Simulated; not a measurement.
# SiC: symmetry broken, then relaxed, part 3 of 3

Aim: for SiC, break the symmetry and see whether a relaxation comes back.

DFT PBE, scalar-relativistic, plane waves, PAW. Earlier steps stand in the parts before.

## (8) Changing settings: structure, xc lda, spin_polarized true, ecutwfc left out

The COD entry's cell or inner coordinates are ideal or old and differ from later refinements, so a difference from it is no clean test against experiment.

Input file input.yaml:

```yaml
crystal:
  lattice:
    - [3.0949365074, 2.31419e-05, 0.0001696608]
    - [-1.5474487431, 2.6803036071, -0.0002142093]
    - [0.0008396898, -0.0007354696, 15.1864411509]
  atoms:
    - { symbol: Si, position: [6.3153e-06, -9.1256e-06, 0.1250398961], spin: 0.2 }
    - { symbol: Si, position: [2.3569e-06, -9.4921e-06, 0.6250388449], spin: 0.2 }
    - { symbol: Si, position: [0.3333351695, 0.6666675433, 0.2918178763], spin: 0.2 }
    - { symbol: Si, position: [0.6666598425, 0.3333395502, 0.7918177141], spin: 0.2 }
    - { symbol: Si, position: [0.3333275556, 0.6666679762, 0.9583089946], spin: 0.2 }
    - { symbol: Si, position: [0.6666765348, 0.3333276147, 0.4583085749], spin: 0.2 }
    - { symbol: C, position: [-1.03293e-05, 9.0565e-06, 0.9996876612], spin: 0.2 }
    - { symbol: C, position: [5.6275e-06, -7.91e-08, 0.4996875191], spin: 0.2 }
    - { symbol: C, position: [0.3333384771, 0.6666611671, 0.1668312559], spin: 0.2 }
    - { symbol: C, position: [0.6666672712, 0.3333305514, 0.6668306318], spin: 0.2 }
    - { symbol: C, position: [0.3333233046, 0.6666778, 0.8333149931], spin: 0.2 }
    - { symbol: C, position: [0.6666678744, 0.3333374375, 0.3333160382], spin: 0.2 }
kpoints:
  mp_grid: { grid: [12, 12, 2] }
hamiltonian:
  xc: lda
scf:
  occupations: { method: gaussian, width: 0.05 }
output:
  forces: true
  eigenvalues: true
  stress: true
magnetization:
  spin_polarized: true
```

Command:

```sh
> dft run input.yaml --threads 2 --pin off --max-ram 5120MiB --backend cpu --events-out ev --progress --plain --runs-dir out
```

Log:

```text
Warning: 1 symmetry operations that the atoms keep within the bar at which the run's group was sought (crystal.symmetry.tolerance 1.0e-5, or twice it) were not taken beside the 1 unitary ones that the detection took (of a slab, those that keep its plane). If the more symmetric cell is meant, write the vectors of crystal.lattice to more decimals, or, with the positions in fractional coordinates, give it by lengths and angles (which lays the cell in the standard orientation, to which the deck's other Cartesian keys then refer), with the lengths that are meant to be equal typed equal, the angles likewise, and each angle that the symmetry fixes typed at its exact value (of a frozen-density pass: in the run whose state it reads). The detection then takes those 1 too, where the atoms keep them as a group. The lattice (crystal.lattice as typed, or as saved on a frozen-density pass laid at its state's geometry) misses each of them by more than the tolerance, the farthest off changing a squared length by the fraction 5.7e-5. The run does not impose them: its cell is that one, or, where this deck is also told that its lattice was moved onto its group, that cell laid onto the operations that were taken. If the cell is strained on purpose, what lies past the tolerance is rightly left out.
Warning: RAYON_NUM_THREADS=2 ignored (pool sized by the plan → 2); use --threads N
Engine: dft, x86_64-unknown-linux-gnu
Pseudopotentials: kind: paw
Pseudopotential: Si, paw, valence charge 4, recommended cutoff 420 eV (normal), Si.paw
Pseudopotential: C, paw, valence charge 4, recommended cutoff 420 eV (normal), C.paw
Functional definition: SPW92
  exchange = slater_x
  correlation = pw_c
Crystal: 12 atoms, lattice volume = 125.978 Å³
Basis set: ecut = 420 eV, 2451 PW (Γ)
Bands: 38, of which v1, the nominal top of the filled ones, is band 24 counted from 1 (23 counted from 0)
Symmetry: 1 space group operations
Space group: P1 (ITA 1), of the structure as read, at distance tolerance 5.0e-5 Å
Magnetic group: BNS 1.1 (UNI 1), of the structure as read, at distance tolerance 5.0e-5 Å
k-points: 148 of 288 (time reversal used)
Non-local potential: Si, projectors of the file, l = 0: 2, l = 1: 2, l = 2: 2
Non-local potential: C, projectors of the file, l = 0: 2, l = 1: 2, l = 2: 1
PAW form: soft (Blöchl's): semilocal exchange-correlation on the pseudo side does not see the compensation charge
PAW frozen core: Si, regenerated for the run's functional, and the local potential with it (the file was generated under x = pbe(κ = 0.804, μ = 0.2195149727645171), c = pbe(β = 0.06672455060314922))
PAW frozen core: C, regenerated for the run's functional, and the local potential with it (the file was generated under x = pbe(κ = 0.804, μ = 0.2195149727645171), c = pbe(β = 0.06672455060314922))
PAW one-centre angular grid: Si, 110 points (default); XC on 64 Gauss nodes
PAW one-centre angular grid: C, 110 points (default); XC on 64 Gauss nodes
Initial density: superposition of atomic densities (chi_scale 0.1, normalization cell)
Starting moments: Σ|m| = 2.4 μB on 12 of 12 sites
Initial wavefunctions: pseudopotential atomic-orbital guess
Functional: x = slater, c = lda
SCF iter   1: F=—  HF=-5123.670625 eV  |F-HF|=—  |Δ(HF+E_count)|=         —  Δρ=8.07e-2 (↑6.97e-2 ↓8.07e-2)  dr2=3.43e1  dr2_m=1.52e-1  M=0.000 μB ∫|m|=0.120 μB  β_m=0.30  ethr=3.10e-3  ⟨swp⟩=6.9  Hψ=56309  notcnv=0  defer=136
preconditioner: auto → none  [insulator: Δε(μ)=3.732 eV  Ē_g=13.010 eV  σ=0.050 eV  W_gap=1.00  n_scr=10 (ndim 8)  ℏωp=22.9 eV  f_vac=0.000  D(μ)=0.00/eV (n_scr^D=0)  ε∞_Penn≈4.1]
SCF iter   2: F=—  HF=-5114.048774 eV  |F-HF|=—  |Δ(HF+E_count)|=    9.62e0  Δρ=3.03e-2 (↑2.45e-2 ↓3.03e-2)  dr2=3.49e0  dr2_m=7.70e-2  M=0.000 μB ∫|m|=0.079 μB  β_m=0.30  ethr=3.10e-3  ⟨swp⟩=3.1  Hψ=23861  notcnv=0  defer=2705
SCF iter   3: F=—  HF=-5113.176154 eV  |F-HF|=—  |Δ(HF+E_count)|=   8.73e-1  Δρ=1.43e-2 (↑1.42e-2 ↓1.43e-2)  dr2=4.50e-1  dr2_m=3.84e-2  M=0.000 μB ∫|m|=0.058 μB  β_m=0.30  ethr=3.10e-3  ⟨swp⟩=2.0  Hψ=17724  notcnv=0  defer=2711
SCF iter   4: F=—  HF=-5113.096617 eV  |F-HF|=—  |Δ(HF+E_count)|=   7.95e-2  Δρ=4.63e-3 (↑4.63e-3 ↓3.77e-3)  dr2=4.91e-3  dr2_m=1.88e-2  M=0.000 μB ∫|m|=0.045 μB  β_m=0.30  ethr=9.37e-4  ⟨swp⟩=3.0  Hψ=20092  notcnv=0  defer=2710
SCF iter   5: F=—  HF=-5113.105185 eV  |F-HF|=—  |Δ(HF+E_count)|=   8.57e-3  Δρ=3.08e-3 (↑3.08e-3 ↓2.80e-3)  dr2=1.53e-3  dr2_m=9.43e-3  M=0.000 μB ∫|m|=0.035 μB  β_m=0.30  ethr=1.02e-5  ⟨swp⟩=2.2  Hψ=14834  notcnv=0  defer=2710
SCF iter   6: F=—  HF=-5113.109661 eV  |F-HF|=—  |Δ(HF+E_count)|=   4.48e-3  Δρ=2.04e-3 (↑2.02e-3 ↓2.04e-3)  dr2=1.39e-5  dr2_m=4.75e-3  M=0.000 μB ∫|m|=0.028 μB  β_m=0.30  ethr=3.19e-6  ⟨swp⟩=2.8  Hψ=16806  notcnv=0  defer=2710
SCF iter   7: F=—  HF=-5113.111898 eV  |F-HF|=—  |Δ(HF+E_count)|=   2.24e-3  Δρ=1.45e-3 (↑1.44e-3 ↓1.45e-3)  dr2=5.00e-6  dr2_m=2.40e-3  M=0.000 μB ∫|m|=0.021 μB  β_m=0.30  ethr=2.89e-8  ⟨swp⟩=2.0  Hψ=16478  notcnv=0  defer=2710
Mixer restart at iter 7: flushing history
spin-set hold released at iteration 7 (site moments contracting): the magnetisation degrees of freedom join the quasi-Newton model from the next iteration; the mixer history was flushed
SCF iter   8: F=—  HF=-5113.113009 eV  |F-HF|=—  |Δ(HF+E_count)|=   1.11e-3  Δρ=1.03e-3 (↑1.03e-3 ↓1.03e-3)  dr2=2.50e-6  dr2_m=1.22e-3  M=0.000 μB ∫|m|=0.017 μB  β_m=0.65  ethr=1.04e-8  ⟨swp⟩=2.0  Hψ=15641  notcnv=0  defer=2710
SCF iter   9: F=—  HF=-5113.114149 eV  |F-HF|=—  |Δ(HF+E_count)|=   1.14e-3  Δρ=7.04e-5 (↑6.82e-5 ↓7.04e-5)  dr2=2.03e-4  dr2_m=2.39e-6  M=0.000 μB ∫|m|=0.003 μB  β_m=0.44  ethr=5.20e-9  ⟨swp⟩=4.1  Hψ=24941  notcnv=0  defer=2710
SCF iter  10: F=—  HF=-5113.114115 eV  |F-HF|=—  |Δ(HF+E_count)|=   3.34e-5  Δρ=5.03e-5 (↑5.03e-5 ↓5.00e-5)  dr2=8.98e-7  dr2_m=2.89e-6  M=0.000 μB ∫|m|=0.003 μB  β_m=0.72  ethr=5.20e-9  ⟨swp⟩=3.1  Hψ=19240  notcnv=0  defer=2710
SCF iter  11: F=—  HF=-5113.114119 eV  |F-HF|=—  |Δ(HF+E_count)|=   3.19e-6  Δρ=2.25e-5 (↑2.25e-5 ↓2.19e-5)  dr2=2.84e-7  dr2_m=5.63e-7  M=0.000 μB ∫|m|=0.001 μB  β_m=0.86  ethr=1.87e-9  ⟨swp⟩=2.0  Hψ=15784  notcnv=0  defer=2710
SCF iter  12: F=—  HF=-5113.114121 eV  |F-HF|=—  |Δ(HF+E_count)|=   2.48e-6  Δρ=1.34e-5 (↑1.31e-5 ↓1.34e-5)  dr2=1.12e-5  dr2_m=8.35e-9  M=0.000 μB ∫|m|=0.000 μB  β_m=0.52  ethr=2.08e-10  ⟨swp⟩=14.0  Hψ=73900  notcnv=0  recentre
SCF iter  13: F=—  HF=-5113.114119 eV  |F-HF|=—  |Δ(HF+E_count)|=   1.80e-6  Δρ=1.19e-6 (↑1.11e-6 ↓1.19e-6)  dr2=2.33e-8  dr2_m=5.67e-10  M=0.000 μB ∫|m|=0.000 μB  β_m=0.41  ethr=2.08e-10  ⟨swp⟩=5.4  Hψ=50586  notcnv=0
SCF iter  14: F=—  HF=-5113.114119 eV  |F-HF|=—  |Δ(HF+E_count)|=   4.36e-9  Δρ=5.99e-7 (↑5.99e-7 ↓5.88e-7)  dr2=3.53e-10  dr2_m=3.45e-10  M=0.000 μB ∫|m|=0.000 μB  β_m=0.51  ethr=4.85e-11  ⟨swp⟩=3.3  Hψ=23699  notcnv=0
SCF iter  15: F=—  HF=-5113.114119 eV  |F-HF|=—  |Δ(HF+E_count)|=  2.26e-10  Δρ=2.28e-7 (↑2.28e-7 ↓2.10e-7)  dr2=3.48e-11  dr2_m=4.90e-11  M=0.000 μB ∫|m|=0.000 μB  β_m=0.58  ethr=1.00e-12  ⟨swp⟩=2.0  Hψ=19536  notcnv=0
SCF iter  16: F=-5113.114119 eV  HF=-5113.114119 eV  |F-HF|=9.09e-13  |Δ(HF+E_count)|=  3.91e-11  Δρ=3.15e-8 (↑3.15e-8 ↓3.01e-8)  dr2=1.76e-12  dr2_m=9.58e-13  M=0.000 μB ∫|m|=0.000 μB  ethr=1.00e-12  ⟨swp⟩=1.0  Hψ=12441  notcnv=0
SCF 1 converged in 16 iterations: F = -5113.114119 eV  dr2 = 1.76e-12
WARN: the starting moments were not kept: the SCF closed with an absolute magnetisation of 2.8e-6 μB, where they sum to 2.4 μB in size (12 sites). That is at most 0.1 of that sum. Measured as dr2_m measures the in/out step, that magnetisation stands 2.3e-13 eV from none, at or under the dr2_threshold of 1.0e-7 eV: it is no larger than a step whose dr2_m would equal this threshold. The system may hold no moment; this SCF shows only that its start led to no more than that. To try another start: raise the starting moments (crystal.atoms[].spin, magnetization.per_species, magnetization.initial_magnetization, or on a non-collinear deck that types none of these the spinor_matrix: blocks that start its atoms; where the total moment is fixed, keep their sum and leave initial_magnetization as it is; typed ones take the place of any that the run laid by itself, positive ones on a crystal's lanthanoids without a Hubbard term where scf.initial_density.shell_occupations: [] is typed) or, if the notice of its spin-set hold's release reads "site moments contracting" or "site moments show no strong build", lengthen the hold (scf.mixing.spin_hold: { on: { confirm: 4 } }). Each may lead to a state that holds a moment. A second SCF, from the converged charge density, with the starting moments and any scf.initial_density.shell_occupations laid on it anew, would have followed, and was not run: the deck does not ask for one (magnetization.retry_lost_moments is false, the default). To let it run, set magnetization.retry_lost_moments: true and run the deck again, where that key's refused combinations let it; where memory then withholds it, that run's warning says so.
SCF converged after 16 iterations
Magnetization: 0.0000 μB (24.0000 up, 24.0000 down)
Absolute magnetization: 0.0000 μB (∫|ρ↑−ρ↓|, with the PAW one-centre terms)
Spin contamination: 0.0000 ħ² per cell (⟨S²⟩ above its minimum at these occupations)
Per-site moments (μB) at R_I (Å): [(-7.369632621862084e-8, 0.7821787483053548), (-7.379785682361853e-8, 0.7821644611967249), (-6.253156563375195e-8, 0.781565662868161), (-6.103467813853421e-8, 0.7815487706118316), (-6.514900670255933e-8, 0.7813063967003366), (-6.552082360829741e-8, 0.7813201567834467), (1.9184635809110907e-8, 0.7813063967003366), (2.13844879534131e-8, 0.7813201567834467), (6.953972267252923e-8, 0.7821787483053548), (6.992791463005426e-8, 0.7821644611967249), (1.8380881015706872e-8, 0.7815487706118316), (1.9768695033714908e-8, 0.781565662868161)]
Free energy (F): -5113.114119 eV
Harris-Foulkes:  -5113.114119 eV  (|F-HF|=9.09e-13)
Internal energy: -5113.114119 eV  (E = F + TS)
E sigma→0 (E₀):  -5113.114119 eV
Fermi energy:    10.097289 eV
--- Per-component energies (eV) ---
  E_band       = 155.261382
  E_kinetic    = 809.473140
  E_local      = -644.363806  (includes V_loc(G=0)·N_el)
  E_nonlocal   = 322.251994
  E_hartree    = 192.265377
  E_xc         = -626.669174
  E_vxc        = -654.223299  (∫ρ·V_xc dr)
  E_paw        = -3467.372112  (= ΣΔE_a)
  E_vpaw       = -62.407487  (= ΣTr[D̂ρ^β])
  E_aug_tail   = 0.000078  (compensation charges beyond the density's cutoff)
  E_ewald      = -1699.582595
  E_core_change = 0.882979  (= ΣΔE_core)
  E_smearing   = -0.000000  (= −TS)
  E_closure    = 0.000000  (closes the sum)
  Σ components = -5113.114119   (vs F -5113.114119, Δ=0.00e0)
--- Forces (eV/Å), atoms counted from 1 ---
  atom   1  Si     0.00001333    -0.00007417     0.01058202
  atom   2  Si     0.00028930    -0.00010188     0.01088573
  atom   3  Si     0.00030459    -0.00025708    -0.00133308
  atom   4  Si     0.00036655    -0.00030529    -0.00162057
  atom   5  Si     0.00015493    -0.00012763    -0.00419401
  atom   6  Si    -0.00002635    -0.00011067    -0.00385900
  atom   7  C     -0.00006619     0.00010496    -0.00566182
  atom   8  C     -0.00007760     0.00012037    -0.00587576
  atom   9  C     -0.00023543     0.00021351    -0.00165227
  atom  10  C     -0.00035267     0.00019411    -0.00164862
  atom  11  C     -0.00019713     0.00018168     0.00237739
  atom  12  C     -0.00017323     0.00016200     0.00190438
  max |Σ_I F_I| component: 9.56e-5 eV/Å
--- Stress (GPa, compression-positive) ---
       -7.501881      -0.002854      -0.017964
       -0.002854      -7.504919       0.015789
       -0.017964       0.015789      -7.453462
  P = ⅓ Tr σ = -7.4868 GPa (-74.868 kbar)
--- Band table (eV; the first three rows and the last of 296) ---
  k-point 0 ↑: bands = ["-6.1501", "-5.6317", "-5.5984", "-4.1107", "-4.0839", "-2.5878", "0.5829", "2.9271", "2.9629", "6.7075", "6.7318", "7.9637", "7.9639", "8.1507", "8.1509", "8.2559", "8.2561", "8.7248", "8.7249", "8.8032", "8.8033", "9.0699", "9.1058", "9.1059", "14.1071", "14.2777", "14.6803", "15.1983", "15.2633", "15.5867", "15.8435", "15.8438", "16.0735", "16.0738", "16.2560", "16.3763", "16.3765", "16.5396"]
  k-point 1 ↑: bands = ["-6.0155", "-6.0155", "-4.9632", "-4.9632", "-3.1382", "-3.1381", "1.3500", "1.3501", "4.8144", "4.8144", "8.0222", "8.0224", "8.0228", "8.0229", "8.3493", "8.3494", "8.4695", "8.4696", "8.4697", "8.4698", "9.0101", "9.0101", "9.0102", "9.0104", "14.1736", "14.1736", "14.9132", "14.9132", "15.6109", "15.6110", "15.9376", "15.9380", "15.9383", "15.9385", "16.2586", "16.2587", "16.4642", "16.4644"]
  k-point 2 ↑: bands = ["-6.0304", "-5.5137", "-5.4801", "-3.9983", "-3.9713", "-2.4863", "0.6918", "3.0049", "3.0411", "6.6589", "6.6925", "7.2855", "7.5549", "7.6535", "7.7282", "7.9693", "8.0482", "8.2800", "8.3618", "8.6313", "8.6657", "8.6921", "8.9925", "9.0575", "14.4169", "14.6080", "14.8515", "15.3060", "15.4396", "15.5332", "15.6985", "15.8867", "16.1037", "16.1462", "16.2566", "16.2928", "16.4647", "16.5041"]
  k-point 147 ↓: bands = ["-2.6334", "-2.6328", "-2.1201", "-2.1199", "-1.3610", "-1.3604", "0.7468", "0.7474", "1.6771", "1.6775", "2.0753", "2.0762", "4.9434", "4.9452", "5.6561", "5.6574", "6.0020", "6.0023", "6.7672", "6.7673", "7.3975", "7.3994", "7.8033", "7.8035", "11.1238", "11.1247", "12.4354", "12.4357", "13.7626", "13.7644", "14.4719", "14.4730", "15.7327", "15.7346", "16.5948", "16.5949", "16.7794", "16.7819"]
```

Wall time 56 s (2 threads of Intel Xeon 6975P-C (Granite Rapids), shared host); peak memory 1.2 GiB.

```csv
run,ending,energy change,pressure (GPa),gap (eV),force (eV/Å),cycles,time
step 7,converged,-,0.0,2.03,0.00,-,3.2 min
variant,converged,not comparable,-7.5,1.98,0.01,16,56 s
```

After a change of functional the difference of the totals has no physical meaning; the pressure goes from 0.0 to -7.5 GPa and the gap on the mesh goes from 2.03 to 1.98 eV. 

## (9) Breaking the symmetry

All atoms moved at random, sigma 0.1 Å a component, cell strained at random, sigma 0.03. Displacements in the unstrained cell, with the mean shift removed:

```csv
atom,ux (Å),uy (Å),uz (Å)
Si1,-0.004,0.069,-0.350
Si2,-0.193,-0.124,-0.038
Si3,0.089,-0.088,0.076
Si4,0.065,-0.095,0.065
Si5,0.036,0.118,0.057
Si6,0.100,-0.030,0.025
C7,0.080,0.044,-0.053
C8,0.048,0.045,0.106
C9,-0.093,0.037,0.204
C10,0.065,-0.013,-0.031
C11,-0.156,0.046,0.088
C12,-0.036,-0.008,-0.150
```

Strain (xx, yy, zz, yz, xz, xy; engineering shear): (-0.0230, 0.0345, -0.0337, 0.0107, 0.0074, -0.0272).

## (10) The disturbed cell, one point

Input file input.yaml:

```yaml
crystal:
  lattice:
    - [3.023864013, -0.0420679286, 0.0115011179]
    - [-1.5483639014, 2.7937472414, 0.0085349629]
    - [0.0564333263, 0.0809396033, 14.6746639243]
  atoms:
    - { symbol: Si, position: [0.0114122942, 0.025734548, 0.102017825] }
    - { symbol: Si, position: [-0.0853964919, -0.0463873417, 0.6225443039] }
    - { symbol: Si, position: [0.3458029823, 0.6339452754, 0.2968303117] }
    - { symbol: Si, position: [0.669772605, 0.297757049, 0.7960649079] }
    - { symbol: Si, position: [0.3669815911, 0.7106308675, 0.9620365783] }
    - { symbol: Si, position: [0.6933911493, 0.3219591798, 0.4599781428] }
    - { symbol: C, position: [0.0338397767, 0.0163076538, 0.9962130334] }
    - { symbol: C, position: [0.0238920899, 0.0168259004, 0.5066710608] }
    - { symbol: C, position: [0.3101097698, 0.6804844664, 0.1802773368] }
    - { symbol: C, position: [0.6852187375, 0.3286580867, 0.664808306] }
    - { symbol: C, position: [0.2914282419, 0.6837805783, 0.8391035973] }
    - { symbol: C, position: [0.6535472542, 0.3303037364, 0.3234545963] }
basis:
  ecutwfc: 420
kpoints:
  mp_grid: { grid: [12, 12, 2] }
hamiltonian:
  xc: pbe
scf:
  occupations: { method: gaussian, width: 0.05 }
output:
  forces: true
  stress: true
  eigenvalues: true
```

Command:

```sh
> dft run input.yaml --threads 2 --pin off --max-ram 5120MiB --backend cpu --events-out ev --progress --plain --runs-dir out
```

Log (excerpt; [...] marks lines left out):

```text
Warning: RAYON_NUM_THREADS=2 ignored (pool sized by the plan → 2); use --threads N
[...]
[... 4 set-up lines as earlier in the session ...]
[...]
Crystal: 12 atoms, lattice volume = 123.009 Å³
[...]
  atom   5  Si     0.46357934    -1.84990827    -2.20199034
  atom   6  Si    -1.18485348     1.08809740    -0.83813550
  atom   7  C     -0.43800828     1.42157004    -8.23337487
  atom   8  C      0.45819670    -1.30888724    -4.21995849
[...]
--- Stress (GPa, compression-positive) ---
       16.690996       0.303595      -1.745975
        0.303594      -5.431451      -1.383766
       -1.745976      -1.383763      38.139354
  P = ⅓ Tr σ = 16.4663 GPa (164.663 kbar)
--- Band table (eV; the first three rows and the last of 148) ---
[...]
```

It took 14 s on 2 threads of Intel Xeon 6975P-C (Granite Rapids), shared host; peak memory 0.74 GiB.

## (11) Relaxation of the disturbed structure

Edit input.yaml of step 10 so:

```diff
@@ -30 +30,5 @@
   eigenvalues: true
+relax:
+  adjacent_minimum: "off"
+  f_tol: 0.01
+  max_steps: 80
```

Command:

```sh
> dft run input.yaml --threads 2 --pin off --max-ram 5120MiB --backend cpu --events-out ev --progress --plain --runs-dir out
```

Log (excerpt; [...] marks lines left out):

```text
Warning: output.stress: scf.convergence.dr2_threshold = 1e-7 eV (the SCF's general default) is looser than the 1.2e-9 eV advised for a printed stress (1e-10 eV for each atom of the cell: 12). What an SCF threshold leaves in a stress goes as its square root, and in the free energy as the [...]
Warning: RAYON_NUM_THREADS=2 ignored (pool sized by the plan → 2); use --threads N
[...]
[... 3 set-up lines as earlier in the session ...]
[...]
    - { symbol: Si, position: [0.35218243228261153, 0.6841723841610805, 0.9590615696218342] }
    - { symbol: Si, position: [0.6489564211895539, 0.3164945452075823, 0.45916811560306103] }
    - { symbol: C, position: [0.027658575104444513, 0.026386585210418888, 0.9987677752195637] }
    - { symbol: C, position: [-0.029069935432728837, -0.027726124849617943, 0.4989422405378557] }
    - { symbol: C, position: [0.3428131012161535, 0.6752936402250276, 0.16608040691341996] }
    - { symbol: C, position: [0.6565964289622728, 0.32443974042758583, 0.6661242765949095] }
    - { symbol: C, position: [0.34171939362401654, 0.6752135515580876, 0.8325447311914581] }
    - { symbol: C, position: [0.6568141793984833, 0.32372327206659113, 0.3325982656363691] }
```

Wall time 73 s (2 threads of Intel Xeon 6975P-C (Granite Rapids), shared host); peak memory 0.78 GiB.

Relaxation path:

```csv
step,energy from step 1 (eV/cell),largest force component (eV/Å)
1,0.0000,17.9555
2,-4.5081,8.2160
3,-6.1542,0.2885
4,-6.1608,0.0230
5,-6.1609,0.0021
```

Step 1 is the start.

## (12) Summary of results

What follows sums up all 3 parts. Changes of volume or cell count from the first structure of part 1.

| quantity | value |
| --- | --- |
| cost of the disturbance (symmetry broken, then relaxed, step 5) | 1329.0 meV/atom |
| end of the relaxation, from the reference (symmetry broken, then relaxed, step 5) | +0.0 meV/atom |
| final space group (symmetry broken, then relaxed, step 5) | P6_3mc (tolerance 0.05 Å; reference P6_3mc) |
| volume change (symmetry broken, then relaxed, step 5) | -0.00 % |
| cost of the disturbance (symmetry broken, then relaxed, step 9) | 558.8 meV/atom |
| end of the relaxation, from the reference (symmetry broken, then relaxed, step 9) | +45.3 meV/atom |
| final space group (symmetry broken, then relaxed, step 9) | P1 (tolerance 0.05 Å; reference P6_3mc) |
| step 3, run with dr2_threshold 0.0001 (against step 2) | converged, 6 SCF cycles |
| step 8, run with an altered structure, xc lda, spin_polarized true, ecutwfc left out (against step 7) | converged; the pressure goes from 0.0 to -7.5 GPa; the gap on the mesh goes from 2.03 to 1.98 eV |

In words: Symmetry broken, then relaxed, step 5: the relaxation returns to the undisturbed structure, within 1.5 meV/atom: a sign of a true local minimum against this disturbance. Symmetry broken, then relaxed, step 9: it ends 45.3 meV/atom above the reference, since the strained cell was held fixed. Where forces pass 15 eV/Å atoms stand far too close, the PAW spheres overlap strongly and those numbers are rough.
